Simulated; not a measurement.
**SrO: response properties**

The task, for SrO: find the equilibrium cell, tighten the relaxation for response calculations, compute the phonons at Γ and, if it has a gap, its response to an electric field and get the elastic tensor.

The COD entry's cell or inner coordinates are ideal or old and differ from later refinements, so a difference from it is no clean test against experiment.

Program: an electronic-structure code. Level of theory: DFT LDA, scalar-relativistic, plane waves, PAW. These are calculated values, not measurements.

**The experiment to reproduce.**

From a printed reference work, data compilation, for a bulk crystal of SrO: infrared line 227 cm⁻¹; lattice constant a 5.1602 Å at 298.15 K.

The results are compared with them further down.

### Step 1. The starting structure

It takes space group Fm-3m (No. 225, cubic). The conventional cell has a = 5.133 Å, b = 5.133 Å, c = 5.133 Å, α = 90.00°, β = 90.00°, γ = 90.00°. Around Sr (site symmetry m-3m) lie 6 O at 2.57 Å. Around O (site symmetry m-3m) lie 6 Sr at 2.57 Å.

As a file:

```xyz
2
Lattice="0.0000 2.5663 2.5663 2.5663 0.0000 2.5663 2.5663 2.5663 0.0000" Properties=species:S:1:pos:R:3 pbc="T T T"
Sr    2.5663    2.5663    2.5663
O     0.0000    0.0000    0.0000
```

Source of the structure: the Crystallography Open Database.

### Step 2. Quick check of gap, pressure and forces

The input, input.yaml:

```yaml
crystal:
  lattice:
    - [0.0, 2.5663, 2.5663]
    - [2.5663, 0.0, 2.5663]
    - [2.5663, 2.5663, 0.0]
  atoms:
    - { symbol: Sr, position: [0.5, 0.5, 0.5] }
    - { symbol: O, position: [0.0, 0.0, 0.0] }
basis:
  ecutwfc: 420
kpoints:
  mp_grid: { grid: [6, 6, 6] }
hamiltonian:
  xc: lda
scf:
  occupations: { method: gaussian, width: 0.1 }
output:
  forces: true
  stress: true
  eigenvalues: true
```

Started as:

```sh
> dft run input.yaml --threads 1 --pin off --max-ram 2560MiB --backend cpu --events-out ev --progress --plain --runs-dir out
```

The program printed, shortened:

```text
[...]
SCF converged after 6 iterations
Free energy (F): -4002.812339 eV
[...]
E sigma→0 (E₀):  -4002.812339 eV
Fermi energy:    9.155882 eV
[...]
--- Forces (eV/Å), atoms counted from 1 ---
  atom   1  Sr    -0.00000000     0.00000000     0.00000000
  atom   2  O     -0.00000000     0.00000000     0.00000000
[...]
--- Stress (GPa, compression-positive) ---
       -3.829536       0.000000      -0.000000
        0.000000      -3.829536      -0.000000
       -0.000000       0.000000      -3.829536
  P = ⅓ Tr σ = -3.8295 GPa (-38.295 kbar)
--- Band table (eV; the first three rows and the last of 16) ---
  k-point 0: bands = ["-24.5000", "-7.1775", "-6.1477", "-6.1477", "-6.1477", "7.5790", "7.5790", "7.5790", "11.4273", "13.7575", "13.7575", "13.7575"]
[...]
```

Wall time 0.98 s (1 thread of Intel Xeon Platinum 8175M at 2.50GHz (Skylake/Cascade Lake), shared host); peak memory 0.35 GiB.

The probe gives pressure -3.8 GPa, largest force 0.00 eV/Å, gap on this mesh 3.15 eV. The gap decides the next run's mesh: 8×8×8 points and a smearing of 0.02 eV.

### Step 3. Relaxing cell and atoms

input.yaml, as its differences from that of step 2:

```diff
@@ -11,3 +11,3 @@
 kpoints:
-  mp_grid: { grid: [6, 6, 6] }
+  mp_grid: { grid: [8, 8, 8] }
 hamiltonian:
@@ -15,3 +15,3 @@
 scf:
-  occupations: { method: gaussian, width: 0.1 }
+  occupations: { method: gaussian, width: 0.02 }
 output:
@@ -20 +20,10 @@
   eigenvalues: true
+  write_density: true
+  write_potential: true
+  elf: true
+  volumetric_format: npy
+relax:
+  adjacent_minimum: "off"
+  f_tol: 0.005
+  max_steps: 80
+  cell: { stress_tol: 0.05 }
```

Started as:

```sh
> dft run input.yaml --threads 1 --pin off --max-ram 2560MiB --backend cpu --events-out ev --progress --plain --runs-dir out
```

The program printed:

```text
Warning: RAYON_NUM_THREADS=1 ignored (pool sized by the plan → 1); use --threads N
Engine: dft, x86_64-unknown-linux-gnu
Pseudopotentials: kind: paw
Pseudopotential: Sr, paw, valence charge 10, recommended cutoff 420 eV (normal), Sr.paw
Pseudopotential: O, paw, valence charge 6, recommended cutoff 420 eV (normal), O.paw
Functional definition: SPW92
  exchange = slater_x
  correlation = pw_c
Crystal: 2 atoms, lattice volume = 33.803 Å³
Basis set: ecut = 420 eV, 645 PW (Γ)
Bands: 12, of which v1, the nominal top of the filled ones, is band 8 counted from 1 (7 counted from 0)
Symmetry: 48 space group operations
Space group: Fm-3m (ITA 225), of the structure as read, at distance tolerance 3.2e-5 Å
k-points: 29 of 512
Non-local potential: Sr, projectors of the file, l = 0: 3, l = 1: 2, l = 2: 2
Non-local potential: O, projectors of the file, l = 0: 2, l = 1: 2, l = 2: 1
PAW form: soft (Blöchl's): semilocal exchange-correlation on the pseudo side does not see the compensation charge
PAW frozen core: Sr, regenerated for the run's functional, and the local potential with it (the file was generated under x = pbe(κ = 0.804, μ = 0.2195149727645171), c = pbe(β = 0.06672455060314922))
PAW frozen core: O, regenerated for the run's functional, and the local potential with it (the file was generated under x = pbe(κ = 0.804, μ = 0.2195149727645171), c = pbe(β = 0.06672455060314922))
PAW one-centre angular grid: Sr, 110 points (default); XC on 64 Gauss nodes
PAW one-centre angular grid: O, 110 points (default); XC on 64 Gauss nodes
Initial density: superposition of atomic densities (neutral atoms: chi_scale 0, normalization atom), corrected by the library's trained network
Initial wavefunctions: pseudopotential atomic-orbital guess
Functional: x = slater, c = lda
SCF iter   1: F=—  HF=-4002.832236 eV  |F-HF|=—  |Δ(HF+E_count)|=         —  Δρ=1.63e-2  dr2=9.16e-2  ethr=1.77e-3  ⟨swp⟩=8.8  Hψ=2766  notcnv=0
preconditioner: auto → none  [insulator: Δε(μ)=2.871 eV  Ē_g=15.921 eV  σ=0.020 eV  W_gap=1.00  n_scr=8 (ndim 8)  ℏωp=23.9 eV  f_vac=0.000  D(μ)=0.00/eV (n_scr^D=0)  ε∞_Penn≈3.3]
SCF iter   2: F=—  HF=-4002.813202 eV  |F-HF|=—  |Δ(HF+E_count)|=   1.90e-2  Δρ=3.36e-3  dr2=3.65e-3  ethr=5.73e-4  ⟨swp⟩=2.0  Hψ=670  notcnv=0
SCF iter   3: F=—  HF=-4002.812550 eV  |F-HF|=—  |Δ(HF+E_count)|=   6.52e-4  Δρ=9.45e-4  dr2=1.49e-4  ethr=2.28e-5  ⟨swp⟩=2.0  Hψ=426  notcnv=0
SCF iter   4: F=—  HF=-4002.812510 eV  |F-HF|=—  |Δ(HF+E_count)|=   4.07e-5  Δρ=5.38e-5  dr2=6.40e-7  ethr=9.32e-7  ⟨swp⟩=2.5  Hψ=530  notcnv=0
SCF iter   5: F=—  HF=-4002.812519 eV  |F-HF|=—  |Δ(HF+E_count)|=   9.22e-6  Δρ=1.53e-5  dr2=2.87e-8  ethr=4.00e-9  ⟨swp⟩=2.0  Hψ=582  notcnv=0
SCF iter   6: F=-4002.812519 eV  HF=-4002.812519 eV  |F-HF|=2.14e-10  |Δ(HF+E_count)|=   2.11e-9  Δρ=1.57e-6  dr2=5.46e-10  ethr=1.79e-10  ⟨swp⟩=6.7  Hψ=2166  notcnv=0
SCF 1 converged in 6 iterations: F = -4002.812519 eV  dr2 = 5.46e-10
relax step   1: F+E_penalty+E_count = -4002.81251889 eV  Δ(F+E_penalty+E_count) = +0.000e0 eV  max|allowed force component| = 9.138e-30 eV/Å  Δτ_max = 0.0000 Å  P = -3.830 GPa  Ω = 33.803 Å³  (6 SCF iters, dr2 threshold 1.00e-7 eV, accepted)
Crystal: 2 atoms, lattice volume = 31.193 Å³
Basis set: ecut = 420 eV, 609 PW (Γ)
Initial density: handed on by an earlier stage of this run
Initial wavefunctions: those handed on with the density
iter 1 solved again at ethr=1.91e-5 eV; its pass at ethr=3.10e-3 eV (dr2=3.05e-3 eV) is discarded
SCF iter   1: F=—  HF=-4002.817787 eV  |F-HF|=—  |Δ(HF+E_count)|=         —  Δρ=3.96e-3  dr2=3.40e-3  ethr=1.91e-5  ⟨swp⟩=2.6  Hψ=3008  notcnv=0
preconditioner: auto → none  [insulator: Δε(μ)=3.112 eV  Ē_g=16.376 eV  σ=0.020 eV  W_gap=1.00  n_scr=8 (ndim 8)  ℏωp=24.9 eV  f_vac=0.000  D(μ)=0.00/eV (n_scr^D=0)  ε∞_Penn≈3.3]
SCF iter   2: F=—  HF=-4002.817246 eV  |F-HF|=—  |Δ(HF+E_count)|=   5.41e-4  Δρ=1.24e-3  dr2=3.53e-4  ethr=1.91e-5  ⟨swp⟩=2.2  Hψ=561  notcnv=0
SCF iter   3: F=—  HF=-4002.817277 eV  |F-HF|=—  |Δ(HF+E_count)|=   3.09e-5  Δρ=2.72e-4  dr2=1.86e-5  ethr=2.21e-6  ⟨swp⟩=1.9  Hψ=473  notcnv=0
SCF iter   4: F=—  HF=-4002.817285 eV  |F-HF|=—  |Δ(HF+E_count)|=   8.10e-6  Δρ=2.82e-5  dr2=1.12e-7  ethr=1.16e-7  ⟨swp⟩=2.1  Hψ=450  notcnv=0
iter 5 did not close the SCF: its close was put off for the readings that it lacked (scf_convergence_deferred on its scf_iter line)
SCF iter   5: F=-4002.817285 eV  HF=-4002.817285 eV  |F-HF|=1.90e-9  |Δ(HF+E_count)|=   4.63e-9  Δρ=4.75e-6  dr2=4.11e-9  ethr=6.99e-10  ⟨swp⟩=2.0  Hψ=580  notcnv=0
SCF iter   6: F=-4002.817285 eV  HF=-4002.817285 eV  |F-HF|=5.91e-12  |Δ(HF+E_count)|=  1.77e-10  Δρ=7.33e-7  dr2=5.84e-11  ethr=2.57e-11  ⟨swp⟩=6.3  Hψ=1977  notcnv=0
SCF 2 converged in 6 iterations: F = -4002.817285 eV  dr2 = 5.84e-11
relax step   2: F+E_penalty+E_count = -4002.81728474 eV  Δ(F+E_penalty+E_count) = -4.766e-3 eV  max|allowed force component| = 7.034e-30 eV/Å  Δτ_max = 0.0000 Å  P = +4.905 GPa  Ω = 31.193 Å³  energy of the carried Pulay correction = +8.614e-3 eV  (6 SCF iters, dr2 threshold 2.00e-7 eV, rejected (line search))
Crystal: 2 atoms, lattice volume = 32.607 Å³
iter 1 solved again at ethr=9.62e-6 eV; its pass at ethr=3.10e-3 eV (dr2=1.54e-3 eV) is discarded
SCF iter   1: F=—  HF=-4002.832304 eV  |F-HF|=—  |Δ(HF+E_count)|=         —  Δρ=2.41e-3  dr2=1.38e-3  ethr=9.62e-6  ⟨swp⟩=1.9  Hψ=2761  notcnv=0
preconditioner: auto → none  [insulator: Δε(μ)=3.108 eV  Ē_g=16.162 eV  σ=0.020 eV  W_gap=1.00  n_scr=8 (ndim 8)  ℏωp=24.3 eV  f_vac=0.000  D(μ)=0.00/eV (n_scr^D=0)  ε∞_Penn≈3.3]
SCF iter   2: F=—  HF=-4002.832091 eV  |F-HF|=—  |Δ(HF+E_count)|=   2.13e-4  Δρ=7.00e-4  dr2=1.28e-4  ethr=8.64e-6  ⟨swp⟩=2.0  Hψ=446  notcnv=0
SCF iter   3: F=—  HF=-4002.832106 eV  |F-HF|=—  |Δ(HF+E_count)|=   1.49e-5  Δρ=1.57e-4  dr2=6.72e-6  ethr=7.99e-7  ⟨swp⟩=2.1  Hψ=554  notcnv=0
SCF iter   4: F=—  HF=-4002.832110 eV  |F-HF|=—  |Δ(HF+E_count)|=   4.37e-6  Δρ=1.88e-5  dr2=6.82e-8  ethr=4.20e-8  ⟨swp⟩=2.4  Hψ=507  notcnv=0
SCF iter   5: F=—  HF=-4002.832110 eV  |F-HF|=—  |Δ(HF+E_count)|=   4.13e-7  Δρ=3.53e-6  dr2=2.24e-9  ethr=4.26e-10  ⟨swp⟩=2.3  Hψ=571  notcnv=0
SCF iter   6: F=—  HF=-4002.832110 eV  |F-HF|=—  |Δ(HF+E_count)|=  1.91e-10  Δρ=4.83e-7  dr2=4.17e-11  ethr=1.40e-11  ⟨swp⟩=2.6  Hψ=548  notcnv=0
SCF iter   7: F=-4002.832110 eV  HF=-4002.832110 eV  |F-HF|=1.36e-12  |Δ(HF+E_count)|=    0.00e0  Δρ=3.30e-8  dr2=9.40e-14  ethr=1.00e-12  ⟨swp⟩=6.4  Hψ=1508  notcnv=0
SCF 3 converged in 7 iterations: F = -4002.832110 eV  dr2 = 9.40e-14
relax step   3: F+E_penalty+E_count = -4002.83211007 eV  Δ(F+E_penalty+E_count) = -1.959e-2 eV  max|allowed force component| = 5.423e-30 eV/Å  Δτ_max = 0.0000 Å  P = -0.272 GPa  Ω = 32.607 Å³  energy of the carried Pulay correction = +3.864e-3 eV  (7 SCF iters, accepted)
[... 13 lines left out ...]
relax step   4: F+E_penalty+E_count = -4002.83244585 eV  Δ(F+E_penalty+E_count) = -3.358e-4 eV  max|allowed force component| = 5.621e-30 eV/Å  Δτ_max = 0.0000 Å  P = -0.007 GPa  Ω = 32.526 Å³  energy of the carried Pulay correction = +4.130e-3 eV  (6 SCF iters, dr2 threshold 1.84e-7 eV, accepted)
[... 11 lines left out ...]
relax step   5: F+E_penalty+E_count = -4002.82899039 eV  Δ(F+E_penalty+E_count) = +3.455e-3 eV  max|allowed force component| = 6.508e-30 eV/Å  Δτ_max = 0.0000 Å  P = -0.178 GPa  Ω = 32.526 Å³  stress off target by 1.78e-1 GPa  SCF on the basis re-selected at this cell (its energy is not comparable with the rows above)  (6 SCF iters)
[... 14 lines left out ...]
relax step   6: F+E_penalty+E_count = -4002.82919421 eV  Δ(F+E_penalty+E_count) = -2.038e-4 eV  max|allowed force component| = 4.602e-29 eV/Å  Δτ_max = 0.0000 Å  P = -0.005 GPa  Ω = 32.473 Å³  energy of the carried Pulay correction = +1.735e-4 eV  (6 SCF iters, accepted)
iter 1 solved again at ethr=1.02e-6 eV; its pass at ethr=3.10e-3 eV (dr2=1.64e-4 eV) is discarded
SCF iter   1: F=—  HF=-4002.828920 eV  |F-HF|=—  |Δ(HF+E_count)|=         —  Δρ=2.19e-5  dr2=2.90e-8  ethr=1.02e-6  ⟨swp⟩=3.2  Hψ=3730  notcnv=0
eigensolver tolerance schedule: the retry pair's looser diagonalisation over-reported the residual by 5652.47 of it (diagonalisation noise at an unbounded share of the residual, at the tolerance the schedule requests for it); recorded, not acted on — ethr = c·dr2/N_el stays at c = 1.0e-1
SCF iter   2: F=—  HF=-4002.828923 eV  |F-HF|=—  |Δ(HF+E_count)|=   2.46e-6  Δρ=9.12e-6  dr2=5.00e-9  ethr=1.81e-10  ⟨swp⟩=2.9  Hψ=772  notcnv=0
SCF iter   3: F=—  HF=-4002.828923 eV  |F-HF|=—  |Δ(HF+E_count)|=  8.39e-10  Δρ=3.62e-6  dr2=5.36e-10  ethr=3.13e-11  ⟨swp⟩=1.1  Hψ=350  notcnv=0
iter 4 did not close the SCF: its close was put off for the readings that it lacked (scf_convergence_deferred on its scf_iter line)
SCF iter   4: F=-4002.828923 eV  HF=-4002.828923 eV  |F-HF|=2.27e-12  |Δ(HF+E_count)|=  2.79e-10  Δρ=1.74e-7  dr2=5.05e-12  ethr=3.35e-12  ⟨swp⟩=2.0  Hψ=431  notcnv=0
iter 5 did not close the SCF: its close was put off for the readings that it lacked (scf_convergence_deferred on its scf_iter line)
SCF iter   5: F=-4002.828923 eV  HF=-4002.828923 eV  |F-HF|=9.09e-13  |Δ(HF+E_count)|=  4.55e-13  Δρ=4.51e-8  dr2=6.16e-13  ethr=1.00e-12  ⟨swp⟩=1.0  Hψ=348  notcnv=0
iter 6 did not close the SCF: its close was put off for the readings that it lacked (scf_convergence_deferred on its scf_iter line)
SCF iter   6: F=-4002.828923 eV  HF=-4002.828923 eV  |F-HF|=9.09e-13  |Δ(HF+E_count)|=  4.55e-13  Δρ=1.01e-8  dr2=2.01e-14  ethr=1.00e-12  ⟨swp⟩=1.0  Hψ=348  notcnv=0
iter 7 did not close the SCF: its close was put off for the readings that it lacked (scf_convergence_deferred on its scf_iter line)
SCF iter   7: F=-4002.828923 eV  HF=-4002.828923 eV  |F-HF|=0.00e0  |Δ(HF+E_count)|=  4.55e-13  Δρ=3.73e-9  dr2=3.26e-15  ethr=1.00e-12  ⟨swp⟩=1.0  Hψ=348  notcnv=0
SCF iter   8: F=-4002.828923 eV  HF=-4002.828923 eV  |F-HF|=4.55e-13  |Δ(HF+E_count)|=    0.00e0  Δρ=4.73e-10  dr2=8.28e-17  ethr=1.00e-12  ⟨swp⟩=3.1  Hψ=1166  notcnv=0
SCF 7 converged in 8 iterations: F = -4002.828923 eV  dr2 = 8.28e-17
relax step   7: F+E_penalty+E_count = -4002.82892287 eV  Δ(F+E_penalty+E_count) = +2.713e-4 eV  max|allowed force component| = 3.155e-29 eV/Å  Δτ_max = 0.0000 Å  P = -0.010 GPa  Ω = 32.473 Å³  stress off target by 1.03e-2 GPa  SCF on the basis re-selected at this cell (its energy is not comparable with the rows above)  (8 SCF iters)
basis re-selected at this cell: Δ(F+E_penalty+E_count) = +2.713e-4 eV, ΔP = -0.005 GPa vs the last step (what re-selecting the basis moved, of the pressure what is left beyond the Pulay correction that the steps carried, after the strain that the cell walked since its last selection, with what the two solves' SCF thresholds leave and, on support functions, any second-order correction that the steps lacked; it is no measure of the basis error at this ecutwfc). This SCF's stress stands 1.03e-2 GPa from its target on what of the cell is left free (relax.cell.stress_tol is 5.00e-2 GPa) and its largest allowed force component is 3.16e-29 eV/Å (relax.f_tol is 5.00e-3 eV/Å): within both
SCF converged after 8 iterations
Free energy (F): -4002.828923 eV
Harris-Foulkes:  -4002.828923 eV  (|F-HF|=4.55e-13)
Internal energy: -4002.828923 eV  (E = F + TS)
E sigma→0 (E₀):  -4002.828923 eV
Fermi energy:    9.594440 eV
--- Per-component energies (eV) ---
  E_band       = -53.268506
  E_kinetic    = 423.140170
  E_local      = -845.114104  (includes V_loc(G=0)·N_el)
  E_nonlocal   = 256.347055
  E_hartree    = 225.154730
  E_xc         = -246.437358
  E_vxc        = -258.105631  (∫ρ·V_xc dr)
  E_paw        = -2743.945495  (= ΣΔE_a)
  E_vpaw       = -79.847947  (= ΣTr[D̂ρ^β])
  E_aug_tail   = 0.002493  (compensation charges beyond the density's cutoff)
  E_ewald      = -1072.367470
  E_core_change = 0.391057  (= ΣΔE_core)
  E_smearing   = -0.000000  (= −TS)
  E_closure    = 0.000000  (closes the sum)
  Σ components = -4002.828923   (vs F -4002.828923, Δ=0.00e0)
--- Forces (eV/Å), atoms counted from 1 ---
  atom   1  Sr    -0.00000000     0.00000000     0.00000000
  atom   2  O      0.00000000    -0.00000000     0.00000000
  max |Σ_I F_I| component: 5.47e-29 eV/Å
--- Stress (GPa, compression-positive) ---
       -0.010298      -0.000000      -0.000000
       -0.000000      -0.010298      -0.000000
       -0.000000      -0.000000      -0.010298
  P = ⅓ Tr σ = -0.0103 GPa (-0.103 kbar)
--- Band table (eV; the first three rows and the last of 29) ---
  k-point 0: bands = ["-23.9124", "-6.7725", "-5.5127", "-5.5127", "-5.5127", "8.0330", "8.0330", "8.0330", "12.1756", "14.2976", "14.2976", "14.2976"]
  k-point 1: bands = ["-23.8872", "-7.1730", "-5.5267", "-5.5267", "-5.1716", "7.5528", "7.8194", "7.8194", "12.9008", "14.1197", "14.6208", "14.6208"]
  k-point 2: bands = ["-23.8257", "-7.8111", "-5.5601", "-5.5601", "-4.6774", "6.6773", "7.3621", "7.3621", "14.0658", "14.4634", "15.5049", "15.5049"]
  k-point 28: bands = ["-23.6839", "-7.5262", "-6.3297", "-6.3297", "-4.8874", "6.8319", "7.6664", "7.6664", "14.0791", "14.0791", "17.0504", "19.6506"]
--- Relaxed structure (5 steps of the walk, 4 accepted, 2 SCFs on fresh bases) ---
  F+E_penalty+E_count = -4002.82892287 eV   max|allowed force component| = 3.155e-29 eV/Å   (the final SCF, on the basis selected at the relaxed cell)
  cell:  # Å, volume = 32.4730 Å³
    - [-1.974456631389229e-34, 2.532197496218349, 2.532197496218349]
    - [2.532197496218349, 2.579532060295581e-34, 2.532197496218349]
    - [2.532197496218349, 2.532197496218349, -1.4967655346630795e-34]
  atoms:
    - { symbol: Sr, position: [0.5000000000000001, 0.5000000000000001, 0.5000000000000001] }
    - { symbol: O, position: [9.86495239605396e-48, -9.86495239605396e-48, -1.2886649526376794e-47] }
```

It took 8.9 s on 1 thread of Intel Xeon Platinum 8175M at 2.50GHz (Skylake/Cascade Lake), shared host; peak memory 0.37 GiB.

Relaxation path:

| step | energy from step 1 (eV/cell) | largest force component (eV/Å) | pressure (GPa) | volume (Å³) |
| --- | --- | --- | --- | --- |
| 1 | 0.0000 | 0.0000 | -3.83 | 33.80 |
| 2 | -0.0048 | 0.0000 | 4.90 | 31.19 |
| 3 | -0.0196 | 0.0000 | -0.27 | 32.61 |
| 4 | -0.0199 | 0.0000 | -0.01 | 32.53 |
| 5 | -0.0165 | 0.0000 | -0.18 | 32.53 |
| 6 | -0.0167 | 0.0000 | 0.00 | 32.47 |
| 7 | -0.0164 | 0.0000 | -0.01 | 32.47 |

Step 1 is the start. Steps 5, 7 each repeat the geometry before them on a plane-wave basis chosen anew, so the energy can jump there without any move. Step 2 was tried and not accepted. The walk judges its steps with a correction for the finite basis (Pulay term) that this column leaves out, so accepted steps can climb here and lower ones be refused.

Lengths and angles in the start's conventional setting:

|  | before | after | change |
| --- | --- | --- | --- |
| a (Å) | 5.133 | 5.064 | -1.3 % |
| b (Å) | 5.133 | 5.064 | -1.3 % |
| c (Å) | 5.133 | 5.064 | -1.3 % |
| volume (Å³/atom) | 16.90 | 16.24 | -3.9 % |
| shortest distance (Å) | 2.566 | 2.532 | -1.3 % |
| space group (0.01 Å) | Fm-3m | Fm-3m | same |

The run keeps the 48 symmetry operations of the start, so it could not have lowered the symmetry.

Axes a, b and c in the maps are those of this run's conventional cell (a, b, c = 5.064, 5.064, 5.064 Å).

Density in a lattice plane of the grid's cell (edges 5.06 and 5.06 Å, at 0.000 of the third edge), which holds Sr and O.

Ten even steps from '0' (0.06 e/Å³) to '9' (7.59 e/Å³):
```
864100001233233210000146
331000000123332100000013
110000000011111000000001
000000000000000000000000
000000000000000000000000
000000000000000000000000
111000000001110000000011
332100000013331000000123
233210000146864100001233
123210000258985200001232
233210000146864100001233
332100000013331000000123
111000000001110000000011
000000000000000000000000
000000000000000000000000
000000000000000000000000
110000000011111000000001
331000000123332100000013
864100001233233210000146
985200001232123210000258
```
Columns run along the first of these edges and rows up along the second, over one cell in 24 and 20 even steps from the bottom left corner. Atoms in the plane (fractional): Sr at (0.00, 0.50), Sr at (0.50, 1.00), O at (0.00, 0.00), O at (0.50, 0.50).

ELF in the same plane.

Values, 12 rows by 12 columns:
```
0.74 0.82 0.61 0.12 0.69 0.82 0.60 0.82 0.69 0.12 0.61 0.82
0.67 0.61 0.37 0.07 0.29 0.69 0.78 0.69 0.29 0.07 0.37 0.61
0.15 0.12 0.07 0.04 0.07 0.12 0.15 0.12 0.07 0.03 0.07 0.12
0.78 0.69 0.29 0.07 0.37 0.61 0.67 0.61 0.37 0.07 0.29 0.69
0.60 0.82 0.69 0.12 0.61 0.82 0.74 0.82 0.61 0.12 0.69 0.82
0.00 0.60 0.78 0.15 0.67 0.74 0.21 0.74 0.67 0.15 0.78 0.60
0.60 0.82 0.69 0.12 0.61 0.82 0.74 0.82 0.61 0.12 0.69 0.82
0.78 0.69 0.29 0.07 0.37 0.61 0.67 0.61 0.37 0.07 0.29 0.69
0.15 0.12 0.07 0.03 0.07 0.12 0.15 0.12 0.07 0.04 0.07 0.12
0.67 0.61 0.37 0.07 0.29 0.69 0.78 0.69 0.29 0.07 0.37 0.61
0.74 0.82 0.61 0.12 0.69 0.82 0.60 0.82 0.69 0.12 0.61 0.82
0.21 0.74 0.67 0.15 0.78 0.60 0.00 0.60 0.78 0.15 0.67 0.74
```
Columns run along the first of these edges and rows up along the second, over one cell in 12 and 12 even steps from the bottom left corner. Atoms in the plane (fractional): Sr at (0.00, 0.50), Sr at (0.50, 1.00), O at (0.00, 0.00), O at (0.50, 0.50).

Both are smooth fields of the valence electrons: close to the nuclei they are not physical.

Maxima of ELF outside the ion cores: 0.83 in the shell around O, 0.7 Å from O.

(Continued in part 2 of 2.)
